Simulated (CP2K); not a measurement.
# CaF (SMILES [F][Ca]): PM6

Aim: the vertical doublet–quartet gap of CaF at PM6, from 2 runs. 

Program for the calculation: CP2K 2026.2.

4 further runs of the same task are left out: 2 that didn't finish, 2 set aside as unsound or not needed.

**Experimental background.**

CaF is a diatomic radical with a ²Σ⁺ ground state. Millimetre and submillimetre absorption by the gas, made by reacting metal vapour with fluorine atoms, gives a compiled rotational constant B₀ of 10.2675 GHz for the main isotopologue [7]. This constant includes zero-point vibration; the equilibrium constant is larger by roughly 0.04 GHz. A compiled equilibrium bond length of 1.967 Å from ultraviolet spectroscopy [4] is too long, by roughly 0.015 Å, to agree with this rotational constant.

Compiled energies for separation into Ca and F are 125 kcal/mol [6] and 127 kcal/mol [5]. Zero-point energy places the dissociation energy at 0 K roughly 0.8 kcal/mol below the depth of the potential well. The compiled enthalpy of formation of the gas is −65.0 kcal/mol at 298.15 K and −64.76 kcal/mol at 0 K [1].

The compiled electronic g-values, expressed as differences from 2, are (20 ± 5) × 10⁻⁴ parallel to the axis and (0 ± 10) × 10⁻⁴ perpendicular to it [3]; they probably come from molecules isolated in a solid matrix, not from the free gas. Because the reference is 2, the parallel value agrees with that of the free electron.

In the lowest level of A ²Π₁/₂ (v′ = 0), the ¹⁹F hyperfine interval between F = 1 and F = 0 is 4.8 ± 1.1 MHz, obtained by fitting a model to laser-induced fluorescence measured over a range of intensities in a pulsed supersonic beam [2].

Sources

[1] a printed reference work, on thermochemical properties of cadmium and calcium compounds
[2] "Lifetime of the A(v'=0) state and Franck-Condon factor of the A-X(0-0) transition of CaF measured by the saturation of laser-induced fluorescence" (2008, arXiv:0809.1150)
[3] a printed reference work, on relativistic calculation of molecular electronic g-tensors
[4] a printed reference work, on gas-phase structures of small inorganic molecules
[5] a printed reference work, on bond energies and atomization of binary compounds
[6] a printed reference work, on flame atomization and dissociation of metal compounds
[7] a printed reference work, on millimeter-wave rotational spectroscopy of metal-containing small molecules

This is context; the session makes no direct comparison.

### 1 The molecule

The species is CaF (2 atoms), meant as a doublet with charge 0. SMILES: `[F][Ca]`. Geometry: a GFN2-xTB relaxation, a rough one for these elements and not checked as a minimum.

Bond lengths: F1–Ca2 1.853 Å.

### 2 The energy at PM6

Input file molecule.xyz:

```xyz
2

F      0.000000     0.000000     0.000000
Ca     0.000000     0.000000     1.852950
```

Input file run.inp:

```
&GLOBAL
 PROJECT run
 RUN_TYPE ENERGY
 PRINT_LEVEL MEDIUM
&END GLOBAL

&FORCE_EVAL
 METHOD QUICKSTEP
 &DFT
  CHARGE 0
  MULTIPLICITY 2
  LSD T
  # Quickstep
  &QS
   METHOD PM6
   EPS_DEFAULT 1.0E-10
   &SE
    &COULOMB
     CUTOFF [angstrom] 50
     RC_RANGE [angstrom] 0
    &END COULOMB
    &EXCHANGE
     CUTOFF [angstrom] 50
     RC_RANGE [angstrom] 0
    &END EXCHANGE
   &END SE
  &END QS
  &POISSON
   PERIODIC NONE
   POISSON_SOLVER ANALYTIC
  &END POISSON
  &SCF
   SCF_GUESS ATOMIC
   EPS_SCF 1.0E-06
   MAX_SCF 80
   ADDED_MOS 4
   &DIAGONALIZATION
    ALGORITHM STANDARD
   &END DIAGONALIZATION
   &MIXING
    METHOD DIRECT_P_MIXING
    ALPHA 0.4
   &END MIXING
  &END SCF
  &PRINT
   &MOMENTS
    PERIODIC F
    REFERENCE COM
    MAX_MOMENT 1
   &END MOMENTS
   &MO ON
    ENERGIES T
    OCCUPATION_NUMBERS T
    NDIGITS 6
    &EACH
     QS_SCF 0
    &END EACH
    ADD_LAST NUMERIC
   &END MO
   &HIRSHFELD OFF
   &END HIRSHFELD
  &END PRINT
 &END DFT
 &SUBSYS
  &CELL
   ABC [angstrom] 16 16 17.9
   PERIODIC NONE
  &END CELL
  &TOPOLOGY
   COORD_FILE_NAME molecule.xyz
   COORD_FILE_FORMAT XYZ
   &CENTER_COORDINATES
   &END CENTER_COORDINATES
  &END TOPOLOGY
 &END SUBSYS
&END FORCE_EVAL
```

The run is started by

```
$ OMP_NUM_THREADS=1 cp2k.psmp run.inp > run.out
```

The program printed:

```text
CP2K| version string:                                       CP2K version 2026.2
[...]
 GLOBAL| Method name                                                        CP2K
[...]
 GLOBAL| Run type                                                         ENERGY
[...]
 *** WARNING in qs_environment.F:2210 :: More added MOs requested than     ***
 *** available. The full set of unoccupied MOs will be used. Use           ***
 *** 'ADDED_MOS -1' to always use all available MOs and to get rid of this ***
[...]
                             - Atoms:                                          2
[...]
                             - Spherical basis functions:                      8
[...]
 Number of electrons:                                                          5
[...]
     1 P_Mix/Diag. 0.40E+00    0.0     0.74820698       -17.0001110563 -1.70E+01
[...]
    16 DIIS/Diag.  0.18E-06    0.0     0.00000019       -17.9847255214 -1.85E-12
  *** SCF run converged in    16 steps ***
  Core-core repulsion energy [eV]:                             80.91249549514643
  Core Hamiltonian energy [eV]:                              -851.56809077250136
  Two-electron integral energy [eV]:                          562.53265111806297
  Electronic energy [eV]:                                    -570.30176521346982
  Total energy [eV]:                                         -489.38926971832342
  Atomic reference energy [eV]:                               486.63838555841733
  Heat of formation [kcal/mol]:                               -63.43690077562187
[...]
 SE_DIPOLE| Moment [Debye]          0.00000000       0.00000000      -3.45703144
 SE_DIPOLE| Derivative [a.u.]       0.00000000       0.00000000       0.00000000
 ENERGY| Total FORCE_EVAL ( QS ) energy [hartree]            -17.984725521425851
[...]
```

Wall time 1.4 s (1 thread of Intel Xeon Platinum 8259CL at 2.50GHz (Skylake/Cascade Lake), shared host); peak memory 0.19 GiB.

### 3 The quartet

molecule.xyz is that of step 2.

Input file calc.inp:

```
&GLOBAL
  PROJECT_NAME calc
  RUN_TYPE ENERGY
  PRINT_LEVEL MEDIUM
&END

&FORCE_EVAL
  METHOD Quickstep
  &DFT
    MULTIPLICITY 4
    UKS T
    &QS
      METHOD PM6
      EPS_DEFAULT 1.0E-10
      &SE
        &COULOMB
          CUTOFF [angstrom] 50
          RC_RANGE [angstrom] 0
        &END
        &EXCHANGE
          CUTOFF [angstrom] 50
          RC_RANGE [angstrom] 0
        &END
      &END
    &END
    &POISSON
      PERIODIC NONE
      POISSON_SOLVER ANALYTIC
    &END
    &SCF
      SCF_GUESS ATOMIC
      EPS_SCF 1.0E-06
      MAX_SCF 150
      &DIAGONALIZATION
        ALGORITHM STANDARD
      &END
      &MIXING
        METHOD DIRECT_P_MIXING
        ALPHA 0.4
      &END
    &END
    &PRINT
      &MOMENTS
        PERIODIC F
        REFERENCE COM
        MAX_MOMENT 1
      &END
      &MO ON
        ENERGIES T
        OCCUPATION_NUMBERS T
        NDIGITS 6
        &EACH
          QS_SCF 0
        &END
        ADD_LAST NUMERIC
      &END
      &HIRSHFELD OFF
      &END
    &END
  &END
  &SUBSYS
    &CELL
      ABC 16 16 17.9
      PERIODIC NONE
    &END
    &TOPOLOGY
      COORD_FILE_NAME molecule.xyz
      COORD_FILE_FORMAT XYZ
      &CENTER_COORDINATES
      &END
    &END
  &END
&END
```

The run is started by

```
$ OMP_NUM_THREADS=1 cp2k.psmp -i calc.inp -o calc.out
```

The program printed:

```text
CP2K| version string:                                       CP2K version 2026.2
[...]
 GLOBAL| Method name                                                        CP2K
[...]
 GLOBAL| Run type                                                         ENERGY
[...]
                             - Atoms:                                          2
[...]
                             - Spherical basis functions:                      8
[...]
 Number of electrons:                                                          6
[...]
     1 P_Mix/Diag. 0.40E+00    0.0     0.87500000       -17.0001110563 -1.70E+01
[...]
    13 DIIS/Diag.  0.21E-06    0.0     0.00000066       -17.7667556769 -1.65E-11
  *** SCF run converged in    13 steps ***
  Core-core repulsion energy [eV]:                             80.91249549514643
  Core Hamiltonian energy [eV]:                              -787.60048153351306
  Two-electron integral energy [eV]:                          446.45995485969166
  Electronic energy [eV]:                                    -564.37050410366726
  Total energy [eV]:                                         -483.45800860852091
  Atomic reference energy [eV]:                               486.63838555841733
  Heat of formation [kcal/mol]:                                73.34124058736788
[...]
 SE_DIPOLE| Moment [Debye]          0.00000000      -0.00000000       1.14705963
 SE_DIPOLE| Derivative [a.u.]       0.00000000       0.00000000       0.00000000
 ENERGY| Total FORCE_EVAL ( QS ) energy [hartree]            -17.766755676853855
[...]
```

Run time: 1.4 s. Hardware: 1 thread of Intel Xeon Platinum 8259CL at 2.50GHz (Skylake/Cascade Lake), shared host; peak memory 0.19 GiB.

### 4 Summary of results

At PM6:

| quantity | value |
| --- | --- |
| doublet: total energy | -17.98473 Eh |
| doublet: dipole moment | 3.46 D |
| doublet: HOMO energy (highest over α and β) | -6.33 eV |
| doublet: LUMO energy (lowest over α and β) | 0.09 eV |
| doublet: heat of formation | -63.4 kcal/mol |
| quartet: total energy | -17.76676 Eh |
| quartet: dipole moment | 1.15 D |
| quartet: HOMO energy (highest over α and β) | -6.00 eV |
| quartet: heat of formation | 73.3 kcal/mol |
| vertical energy of the quartet above the doublet | 5.931 eV |

In words: At this shape the quartet lies 5.93 eV (572 kJ/mol) above the doublet.
